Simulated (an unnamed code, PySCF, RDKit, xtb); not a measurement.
# Which structure has the formula NaI?, part 2 of 2

Task: start from the formula NaI, draw up candidate structures, narrow them down in stages, and characterise the one that lies lowest at 298.15 K.

xtb, the unnamed code and PySCF; isolated molecules.

## Step 14: The cation at the same geometry (PBE0/def2-TZVPD)

Input file input.yaml:

```yaml
crystal:
  periodic: [false, false, false]
  atoms:
    - {symbol: I, position_ang: [0.000000, 0.000000, -1.365021]}
    - {symbol: Na, position_ang: [0.000000, 0.000000, 1.365021]}
basis:
  gaussian: {orbitals: def2-TZVPD}
total_charge: 1
magnetization: {spin_polarized: true, initial_magnetization: 1}
hamiltonian: {xc: {name: PBE0}}
```

The run is started by

```sh
$ dft run input.yaml --threads 1 --pin off --max-ram 2610MiB --events-out events.jsonl --progress --plain --runs-dir runs
```

What it wrote:

```text
Warning: RAYON_NUM_THREADS=1 ignored (pool sized by the plan → 1); use --threads N
Functional definition: PBE0
  name "PBE0"
  parameter a = 0.25
  parameter kappa = 0.804
  parameter beta = 0.06672455060314922
  exchange = (1 - a)*pbe_x(kappa = kappa, mu = beta*pi^2/3) + a*exact_x
  correlation = pbe_c(beta = beta)
789 factors; their error is unknown
mean field evaluation 1: about -12507.1803 eV, gradient 1.6e1 eV
mean field evaluation 2: about -12507.9245 eV, gradient 1.4e1 eV
mean field evaluation 4: about -12508.4510 eV, gradient 3.4e-1 eV
mean field evaluation 8: about -12508.7138 eV, gradient 4.7e-1 eV
mean field evaluation 16: about -12508.7142 eV, gradient 1.2e-5 eV
mean field -12508.71423448 eV, -459.6867694062 hartree, gradient 1.2e-5 eV, S^2 0.753460; 1 other end points of the search recorded, 0 dependent functions left out
reference -12508.71426445 eV, -459.6867705076 hartree; 18, 17 occupied and 76, 77 virtual orbitals, 789 factors
Total energy: -12508.71426445 eV, -459.6867705076 hartree
```

Wall time 1.5 s (1 thread of AMD EPYC 9R45 (Zen 5), shared host).

Difference from the parent: 8.18 eV.

## Step 15: The anion at the same geometry (PBE0/def2-TZVPD)

Input file input.yaml:

```yaml
crystal:
  periodic: [false, false, false]
  atoms:
    - {symbol: I, position_ang: [0.000000, 0.000000, -1.365021]}
    - {symbol: Na, position_ang: [0.000000, 0.000000, 1.365021]}
basis:
  gaussian:
    orbitals: def2-TZVPD
scf:
  lower_state_search: off
hamiltonian:
  xc: pbe0
magnetization:
  spin_polarized: true
  initial_magnetization: 1
total_charge: -1
```

The run is started by

```sh
$ dft run input.yaml --threads 1 --pin off --max-ram 2610MiB --events-out events.jsonl --progress --plain --runs-dir runs
```

What it wrote (excerpt; [...] marks lines left out):

```text
Warning: RAYON_NUM_THREADS=1 ignored (pool sized by the plan → 1); use --threads N
[... 2 set-up lines as earlier in the session ...]
[...]
789 factors; their error is unknown
[...]
mean field -12517.78675199 eV, -460.0201782750 hartree, gradient 3.8e-6 eV, S^2 0.750147; 0 other end points of the search recorded, 0 dependent functions left out
reference -12517.78680187 eV, -460.0201801079 hartree; 19, 18 occupied and 75, 76 virtual orbitals, 789 factors
Total energy: -12517.78680187 eV, -460.0201801079 hartree
Checks for a lower state left out: stability, starts, cluster_reference, orbital_swaps, neighbouring_geometries, increment
```

Run time: 0.8 s. Hardware: 1 thread of AMD EPYC 9R45 (Zen 5), shared host.

Parent less the species with the added electron: 0.89 eV.

## Step 16: The triplet at the same geometry (PBE0/def2-TZVPD)

Input file input.yaml:

```yaml
crystal:
  periodic: [false, false, false]
  atoms:
    - symbol: I
      position_ang: [0.000000, 0.000000, -1.365021]
    - symbol: Na
      position_ang: [0.000000, 0.000000, 1.365021]
basis:
  gaussian:
    orbitals: def2-TZVPD
magnetization:
  spin_polarized: true
  initial_magnetization: 2
hamiltonian:
  xc: pbe0
```

The run is started by

```sh
$ dft run input.yaml --threads 1 --pin off --max-ram 2610MiB --events-out events.jsonl --progress --plain --runs-dir runs
```

What it wrote (excerpt; [...] marks lines left out):

```text
Warning: RAYON_NUM_THREADS=1 ignored (pool sized by the plan → 1); use --threads N
[... 7 set-up lines as earlier in the session ...]
789 factors; their error is unknown
mean field evaluation 1: about -12512.8251 eV, gradient 5.3e0 eV
mean field evaluation 2: about -12512.9445 eV, gradient 3.8e0 eV
mean field evaluation 4: about -12512.9854 eV, gradient 1.5e-1 eV
mean field evaluation 8: about -12513.2493 eV, gradient 6.6e-2 eV
mean field evaluation 16: about -12513.2494 eV, gradient 7.5e-5 eV
mean field -12513.24935289 eV, -459.8534319338 hartree, gradient 1.3e-5 eV, S^2 2.003350; 1 other end points of the search recorded, 0 dependent functions left out
reference -12513.24938961 eV, -459.8534332832 hartree; 19, 17 occupied and 75, 77 virtual orbitals, 789 factors
Total energy: -12513.24938961 eV, -459.8534332832 hartree
```

Run time: 2.9 s. Hardware: 1 thread of AMD EPYC 9R45 (Zen 5), shared host; peak memory 0.29 GiB.

It lies 3.65 eV above the singlet.

## Step 17: Stability of the closed-shell solution (PBE0/def2-SVP)

Input file run.py:

```python
from pyscf import gto, dft

mol = gto.Mole()
mol.atom = '''
I        0.000000       0.000000      -1.365021
Na       0.000000       0.000000       1.365021
'''
mol.basis = 'def2-svp'
mol.verbose = 3
mol.ecp = {'I': 'def2-svp'}
mol.max_memory = 1860
mol.spin = 0
mol.build()

myscf = dft.RKS(mol)
myscf.xc = 'pbe0'
myscf = myscf.density_fit(auxbasis='def2-universal-jkfit')
myscf.grids.level = 3
myscf.max_cycle = 100
myscf.kernel()
if not myscf.converged:
    myscf = myscf.newton().run(myscf.mo_coeff, myscf.mo_occ)

etot = myscf.e_tot
print(f'total energy: {etot:.8f} hartree')
mo_i, mo_e, stable_i, stable_e = myscf.stability(internal=True, external=True, return_status=True)
print('stable: internal', stable_i, 'external', stable_e)
```

The run is started by

```sh
$ OMP_NUM_THREADS=1 python run.py
```

What it wrote:

```text
converged SCF energy = -459.918097881805
total energy: -459.91809788 hartree
<class 'pyscf.df.df_jk.DFRKS'> wavefunction is stable in the internal stability analysis
<class 'pyscf.df.df_jk.DFRKS'> wavefunction is stable in the real -> complex stability analysis
<class 'pyscf.df.df_jk.DFRKS'> wavefunction is stable in the RHF/RKS -> UHF/UKS stability analysis
stable: internal True external True
```

## Step 18: What came out

The summary covers parts 1 to 2.

| quantity | value |
| --- | --- |
| lowest structure found | [Na][I], singlet, C∞v |
| funnel | 3 starts, 1 minima at GFN2-xTB, 2 screening runs, 2 relaxed, 1 ranked |
| harmonic wavenumbers, lowest and highest (r2SCAN-D4/def2-SVP) | 252 and 252 cm⁻¹ |
| rotational constants, same geometry | 0.1162 cm⁻¹ |
| dipole moment (PBE0/def2-TZVPD) | 9.03 D |
| HOMO energy (PBE0/def2-TZVPD) | -5.93 eV |
| LUMO energy (PBE0/def2-TZVPD) | -1.85 eV |
| HOMO–LUMO gap (PBE0/def2-TZVPD) | 4.09 eV |
| lowest excitation (TD-PBE0/def2-SVPD) | 3.13 eV (f = 0.014) |
| lowest triplet excitation, same level, Tamm-Dancoff | 3.05 eV |
| vertical ionisation energy | 8.18 eV |
| vertical electron affinity | 0.89 eV |
| vertical triplet less singlet | +3.65 eV |

The search ends on `[Na][I]`. Spin-orbit coupling, which matters for elements this heavy, is left out. Measured dipole moment: 9.2357 D (Liu, Meijer, Perez-Rios, Phys. Chem. Chem. Phys. 22 (2020) 24191); the calculated dipole moment, 9.03 D, differs by -0.21 D. Measured ionisation energy: 7.64 eV (a printed reference work, data compilation); the calculated vertical ionisation energy, 8.18 eV, differs by +0.54 eV. Unless marked vertical, the measured value is likely adiabatic, which lies below the vertical one, so the like-for-like miss differs. Two atoms have one connectivity; only another electronic state could lie lower.
